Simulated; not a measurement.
# TaN: stress in a strained cell, part 2 of 2

Aim: deform TaN (equal xx and yy strain of +3 %) and compute stress, forces and field gradients with LAPW, PAW and all-electron datasets made for the crystal.

DFT PBEsol; a database cell (COD). «Crystal datasets» are all-electron PAW datasets made for this crystal.

### 5 All-electron PAW on datasets made for the crystal

input.yaml

```yaml
crystal:
  lattice:
    - [5.3518808929, 0.0, 0.0]
    - [-2.6759404464, 4.6348648113, 0.0]
    - [0.0, 0.0, 2.911]
  atoms:
    - { symbol: Ta, position: [0.3333333333, 0.6666666667, 0.5] }
    - { symbol: Ta, position: [0.6666666667, 0.3333333333, 0.5] }
    - { symbol: Ta, position: [0.0, 0.0, 0.0] }
    - { symbol: "N", position: [0.39285, 0.0, 0.0] }
    - { symbol: "N", position: [0.60715, 0.60715, 0.0] }
    - { symbol: "N", position: [0.0, 0.39285, 0.0] }
kpoints:
  mp_grid: { grid: [6, 6, 9] }
scf:
  occupations: { method: fermi_dirac, width: 0.01 }
hamiltonian:
  xc: pbesol
  pseudopotentials: { kind: all_electron, datasets: crystal }
output:
  forces: true
  stress: true
  eigenvalues: true
  efg: { contact_densities: true }
```

Started as:

```sh
$ dft run input.yaml --threads 2 --pin off --max-ram 8192MiB --backend cpu --events-out ev --progress --plain --runs-dir out
```

What it wrote:

```text
hamiltonian.pseudopotentials.datasets: crystal makes datasets for this crystal and solves the spheres of its atoms anew in each pass: cutoff 500.0 eV, the density's 2000.0 eV; for an error of 0.50 meV an atom under PBE, 3.0 meV for the cell; an energy difference from a run of another recipe may be off by several times the error for the cell, under r2SCAN by more, where some 0.1 meV an atom stays at smaller errors; N in spheres of 0.857 Å, 5 of its electrons in bands; Ta in spheres of 1.244 Å, 27 of its electrons in bands
band count auto-derived: 64 (N_el = 96.0; filled up to band 48; 58 by the electrons, moments and atoms)
Ta: output.efg is read without spin–orbit coupling, which moves field gradients at and beside such atoms by some per cent and up to a factor of two; PAW files take it under magnetization.noncollinear and magnetization.spin_orbit
Engine: dft
Pseudopotentials: kind: all_electron
Pseudopotential: Ta, paw, valence charge 27, recommended cutoff 500 eV (normal), Koelling and Harmon's equation, gaussian nucleus
Pseudopotential: N, paw, valence charge 5, recommended cutoff 500 eV (normal), Koelling and Harmon's equation, gaussian nucleus
Functional definition: PBEsol
  exchange = pbesol_x
  correlation = pbesol_c
Crystal: 6 atoms, lattice volume = 72.208 Å³
Basis set: ecut = 500 eV, 1823 PW (Γ), exchange–correlation on 80×80×48 points (8 copies of the dense FFT grid, shifted against one another)
Bands: 64, of which v1, the nominal top of the filled ones, is band 48 counted from 1 (47 counted from 0)
Symmetry: 12 space group operations
Space group: P-62m (ITA 189), of the structure as read, at distance tolerance 4.2e-5 Å
k-points: 35 of 324 (time reversal used)
Non-local potential: Ta, projectors of the file, l = 0: 2, l = 1: 2, l = 2: 1, l = 3: 2
Non-local potential: N, projectors of the file, l = 0: 1, l = 1: 1
PAW form: soft (Blöchl's): semilocal exchange-correlation on the pseudo side does not see the compensation charge
PAW one-centre angular grid: Ta, 590 points (default); XC on its mesh's 1791 points in the sphere
PAW one-centre angular grid: N, 110 points (default); XC on its mesh's 1905 points in the sphere
Initial density: superposition of atomic densities (neutral atoms: chi_scale 0, normalization atom)
Initial wavefunctions: pseudopotential atomic-orbital guess
Functional: x = pbesol(κ = 0.804, μ = 0.12345679012345678), c = pbesol(β = 0.046)
iter 1 solved again at ethr=3.62e-2 eV; its pass at ethr=1.00e-1 eV (dr2=3.48e1 eV) is discarded
SCF iter   1: F=—  HF=-1277800.560596 eV  |F-HF|=—  |Δ(HF+E_count)|=         —  Δρ=1.94e-1  dr2=3.41e1  ethr=3.62e-2  ⟨swp⟩=2.1  Hψ=10596  notcnv=0
preconditioner: auto → Resta (q_TF=auto, 2.861 Å⁻¹)  ε∞=4.3  [insulator: Δε(μ)=0.303 eV  Ē_g=22.903 eV  σ=0.010 eV  W_gap=0.51  n_scr=32 (ndim 8)  ℏωp=41.5 eV  f_vac=0.000  D(μ)=2.45/eV (n_scr^D=14)  ε∞_Penn≈4.3]
iter 2 solved again at ethr=1.48e-3 eV; its pass at ethr=3.55e-2 eV (dr2=1.42e0 eV) is discarded
SCF iter   2: F=—  HF=-1277792.176310 eV  |F-HF|=—  |Δ(HF+E_count)|=    8.38e0  Δρ=5.54e-2  dr2=1.42e0  ethr=1.48e-3  ⟨swp⟩=2.1  Hψ=9822  notcnv=0
SCF iter   3: F=—  HF=-1277791.721614 eV  |F-HF|=—  |Δ(HF+E_count)|=   4.55e-1  Δρ=3.18e-2  dr2=4.28e-1  ethr=1.48e-3  ⟨swp⟩=2.4  Hψ=4494  notcnv=0
SCF iter   4: F=—  HF=-1277791.630136 eV  |F-HF|=—  |Δ(HF+E_count)|=   9.15e-2  Δρ=1.25e-2  dr2=4.89e-2  ethr=4.46e-4  ⟨swp⟩=3.1  Hψ=5293  notcnv=0
SCF iter   5: F=—  HF=-1277791.636343 eV  |F-HF|=—  |Δ(HF+E_count)|=   6.21e-3  Δρ=2.46e-3  dr2=2.28e-3  ethr=5.09e-5  ⟨swp⟩=3.1  Hψ=5667  notcnv=0
SCF iter   6: F=—  HF=-1277791.637719 eV  |F-HF|=—  |Δ(HF+E_count)|=   1.38e-3  Δρ=4.04e-4  dr2=1.35e-4  ethr=2.37e-6  ⟨swp⟩=3.2  Hψ=5285  notcnv=0  defer=1
SCF iter   7: F=—  HF=-1277791.637743 eV  |F-HF|=—  |Δ(HF+E_count)|=   2.45e-5  Δρ=1.68e-4  dr2=2.36e-5  ethr=1.40e-7  ⟨swp⟩=3.0  Hψ=5004  notcnv=0
SCF iter   8: F=—  HF=-1277791.637718 eV  |F-HF|=—  |Δ(HF+E_count)|=   2.54e-5  Δρ=6.22e-5  dr2=2.48e-6  ethr=2.45e-8  ⟨swp⟩=2.2  Hψ=3932  notcnv=0
SCF iter   9: F=—  HF=-1277791.637718 eV  |F-HF|=—  |Δ(HF+E_count)|=   3.51e-7  Δρ=2.02e-5  dr2=3.70e-7  ethr=2.58e-9  ⟨swp⟩=3.0  Hψ=4351  notcnv=0
SCF iter  10: F=-1277791.637718 eV  HF=-1277791.637718 eV  |F-HF|=6.05e-9  |Δ(HF+E_count)|=   1.30e-7  Δρ=3.84e-6  dr2=1.41e-8  ethr=3.86e-10  ⟨swp⟩=3.0  Hψ=4123  notcnv=0
SCF 1 converged in 10 iterations: F = -1277791.637718 eV  dr2 = 1.41e-8
  Residual-converged pass: ⟨swp⟩=3.0  Hψ=4139  notcnv=0  max |occ|·‖R‖ = 6.5e-6 eV (tolerance 6.7e-6 eV)  dr2=1.39e-8  dr2_onsite=3.31e-9  max |Δocc| = 3.8e-11
SCF converged after 10 iterations
Free energy (F): -1277791.637718 eV
Harris-Foulkes:  -1277791.637718 eV  (|F-HF|=6.05e-9)
Internal energy: -1277791.637066 eV  (E = F + TS)
E sigma→0 (E₀):  -1277791.637392 eV
Entropy (-TS):   -0.000652 eV (-0.109 meV/atom)
Past the cutoff: the bands carry plane waves up to 1.75 times it, of which those up to 1.5 times it add -0.000293 eV an atom, each by itself; the spheres take 0.000193 eV an atom off the energy for waves past 1.75 times it
By the cutoff:   a pressure is off by up to 0.007 GPa (1.2 times the spheres' own share and the shells' term, over an atom's volume, and 0.004 GPa: a bound that held against runs at twice the plane waves)
Past the cutoffs: a stress includes 0.0016 GPa for waves and charges beyond them, in addition to the slope of what the spheres take
In the spheres:  the bands' charges fall short by 1.5e-6 e at most (sound up to 1e-3)
Fermi energy:    22.883095 eV
--- Per-component energies (eV) ---
  The terms above E_closure are by the made datasets' own strengths, without shells solved beside the bands.
--- Forces (eV/Å), atoms counted from 1 ---
  atom   1  Ta     0.00000000    -0.00000000     0.00000000
  atom   2  Ta    -0.00000000     0.00000000     0.00000000
  atom   3  Ta    -0.00000000     0.00000000     0.00000000
  atom   4  N     -0.30955019     0.00000000     0.00000000
  atom   5  N      0.15477509     0.26807832     0.00000000
  atom   6  N      0.15477509    -0.26807832     0.00000000
  max |Σ_I F_I| component: 2.50e-16 eV/Å
--- Stress (GPa, compression-positive) ---
      -23.113635       0.000000       0.000000
        0.000000     -23.113635       0.000000
        0.000000       0.000000     -13.107570
  P = ⅓ Tr σ = -19.7783 GPa (-197.783 kbar)
--- PAW observables at the nuclei: V_zz in 10²¹ V/m², potentials from the cell's mean, atoms counted from 1 ---
  atom   1  Ta V_zz =   -18.443245   η = 0.0000   by run symmetry: allowed
            electrostatic potential = -14494.715082 V   contact ρ = 8140140.756491 e/Å³
  atom   2  Ta V_zz =   -18.443245   η = 0.0000   by run symmetry: allowed
            electrostatic potential = -14494.715082 V   contact ρ = 8140140.756491 e/Å³
  atom   3  Ta V_zz =    +3.708051   η = 0.0000   by run symmetry: allowed
            electrostatic potential = -14495.297436 V   contact ρ = 8140203.636882 e/Å³
  atom   4  N  V_zz =    -1.203851   η = 0.0799   by run symmetry: allowed
            electrostatic potential = -525.741158 V   contact ρ = 1404.372717 e/Å³
  atom   5  N  V_zz =    -1.203851   η = 0.0799   by run symmetry: allowed
            electrostatic potential = -525.741158 V   contact ρ = 1404.372717 e/Å³
  atom   6  N  V_zz =    -1.203851   η = 0.0799   by run symmetry: allowed
            electrostatic potential = -525.741158 V   contact ρ = 1404.372717 e/Å³
--- Band table (eV; the first three rows and the last of 35) ---
  k-point 0: bands = ["-46.4488", "-46.4187", "-45.8255", "-13.1763", "-13.1763", "-12.8928", "-12.8928", "-12.6895", "-12.6127", "-12.4569", "-12.4569", "-11.8322", "1.7274", "1.7285", "1.7285", "1.7404", "1.7404", "1.7410", "1.7442", "1.7442", "1.7484", "1.7484", "1.7652", "1.7683", "1.7845", "1.7979", "2.2918", "2.3151", "2.3422", "2.3422", "2.3552", "2.3552", "2.4101", "5.1630", "7.5599", "7.5599", "13.9312", "16.5997", "16.5997", "16.7164", "17.7462", "17.7462", "18.0823", "18.0823", "18.9781", "19.9287", "20.8849", "22.0372", "22.0372", "23.7557", "23.7557", "24.2377", "24.8359", "24.8359", "24.9133", "25.9733", "25.9733", "27.7949"]
  k-point 1: bands = ["-46.4437", "-46.4137", "-45.8210", "-13.1607", "-13.1607", "-12.8778", "-12.8778", "-12.7900", "-12.7044", "-12.4529", "-12.4529", "-11.9121", "1.7291", "1.7291", "1.7291", "1.7405", "1.7405", "1.7414", "1.7469", "1.7469", "1.7488", "1.7488", "1.7654", "1.7684", "1.7785", "1.7920", "2.2926", "2.3152", "2.3413", "2.3413", "2.3581", "2.3581", "2.4042", "5.3783", "7.5200", "7.5200", "14.3301", "16.4551", "16.4551", "16.9246", "17.5023", "17.5023", "18.0634", "18.0634", "18.3380", "20.2787", "21.5113", "21.6764", "21.6764", "24.1887", "24.1887", "24.4540", "24.8851", "24.8851", "25.1638", "25.9755", "25.9755", "27.6554"]
  k-point 2: bands = ["-46.4308", "-46.4011", "-45.8095", "-13.1211", "-13.1211", "-13.0375", "-12.9312", "-12.8387", "-12.8387", "-12.4434", "-12.4434", "-12.1105", "1.7249", "1.7249", "1.7328", "1.7421", "1.7421", "1.7423", "1.7498", "1.7498", "1.7589", "1.7589", "1.7638", "1.7658", "1.7686", "1.7780", "2.2943", "2.3156", "2.3391", "2.3391", "2.3655", "2.3655", "2.3903", "5.9509", "7.4113", "7.4113", "15.3895", "15.9960", "15.9960", "16.6055", "17.2170", "17.2170", "17.8650", "17.8716", "17.8716", "21.2792", "21.2792", "21.5442", "22.8222", "24.2490", "24.2490", "24.9561", "24.9561", "25.0812", "25.7896", "26.3481", "26.3481", "27.4984"]
  k-point 34: bands = ["-46.3919", "-46.3919", "-45.7879", "-13.4167", "-13.4167", "-13.0897", "-12.9047", "-12.9047", "-12.7263", "-12.4547", "-12.4214", "-12.4214", "1.7064", "1.7209", "1.7209", "1.7413", "1.7503", "1.7503", "1.7525", "1.7525", "1.7552", "1.7552", "1.7697", "1.7760", "1.7760", "1.7795", "2.2952", "2.3163", "2.3349", "2.3349", "2.3669", "2.3793", "2.3793", "6.9110", "7.4137", "7.4137", "15.1379", "15.1379", "16.0159", "16.0820", "16.0820", "16.6110", "16.7178", "18.9359", "18.9359", "20.6841", "20.6841", "21.4063", "25.0006", "25.0006", "25.1333", "25.4837", "25.4837", "26.2546", "26.7515", "26.7515", "28.0740", "28.4676"]
```

Wall time 48 s (2 threads of Intel Xeon Platinum 8488C (Sapphire Rapids), shared host); peak memory 1.4 GiB.

Result: pressure -19.78 GPa; no gap; largest force 0.310 eV/Å; Vzz Ta1 -18.44 (η = 0.00), Ta3 3.71 (η = 0.00), N4 -1.20 (η = 0.08) (10²¹ V/m²).

### 6 Side by side

Stress (GPa, compression positive):

| method | xx | yy | zz | yz | xz | xy |
| --- | --- | --- | --- | --- | --- | --- |
| LAPW | -23.11 | -23.11 | -13.10 | 0.00 | 0.00 | 0.00 |
| PAW | -23.24 | -23.24 | -13.26 | 0.00 | 0.00 | 0.00 |
| crystal datasets | -23.11 | -23.11 | -13.11 | 0.00 | 0.00 | 0.00 |

Forces (eV/Å):

| atom | LAPW x | LAPW y | LAPW z | PAW x | PAW y | PAW z | crystal datasets x | crystal datasets y | crystal datasets z |
| --- | --- | --- | --- | --- | --- | --- | --- | --- | --- |
| Ta1 | 0.000 | 0.000 | 0.000 | 0.000 | 0.000 | 0.000 | 0.000 | 0.000 | 0.000 |
| Ta2 | 0.000 | 0.000 | 0.000 | 0.000 | 0.000 | 0.000 | 0.000 | 0.000 | 0.000 |
| Ta3 | 0.000 | 0.000 | 0.000 | 0.000 | 0.000 | 0.000 | 0.000 | 0.000 | 0.000 |
| N4 | -0.310 | 0.000 | 0.000 | -0.302 | 0.000 | 0.000 | -0.310 | 0.000 | 0.000 |
| N5 | 0.155 | 0.268 | 0.000 | 0.151 | 0.262 | 0.000 | 0.155 | 0.268 | 0.000 |
| N6 | 0.155 | -0.268 | 0.000 | 0.151 | -0.262 | 0.000 | 0.155 | -0.268 | 0.000 |

| method | pressure (GPa) | largest force (eV/Å) | Vzz Ta1 (10²¹ V/m²) | Vzz Ta3 (10²¹ V/m²) | Vzz N4 (10²¹ V/m²) | SCF cycles, all passes |
| --- | --- | --- | --- | --- | --- | --- |
| LAPW | -19.78 | 0.310 | – | – | – | 11 |
| PAW | -19.91 | 0.302 | -19.97 | 6.18 | -1.23 | 7 |
| crystal datasets | -19.78 | 0.310 | -18.44 | 3.71 | -1.20 | 10 |

### 7 What came out

The summary covers parts 1 to 2.

```
                                 quantity                                                 value
                                 pressure  LAPW -19.78, PAW -19.91, crystal datasets -19.78 GPa
largest shear or deviatoric stress (LAPW)                                              6.67 GPa
```

The largest part of the stress beyond the pressure is 6.67 GPa in size, in the zz component; the atoms are carried along and not relaxed. No run of the undeformed cell stands beside it, so the pressure holds what the given cell had before the change. PAW: stress within 0.16 GPa of LAPW, forces within 8 meV/Å. Crystal datasets: stress within 0.01 GPa of LAPW, forces within 1 meV/Å. Spin-orbit coupling is left out, though the cell holds Ta; in elements this heavy it can shift bands and gaps by tenths of an eV.
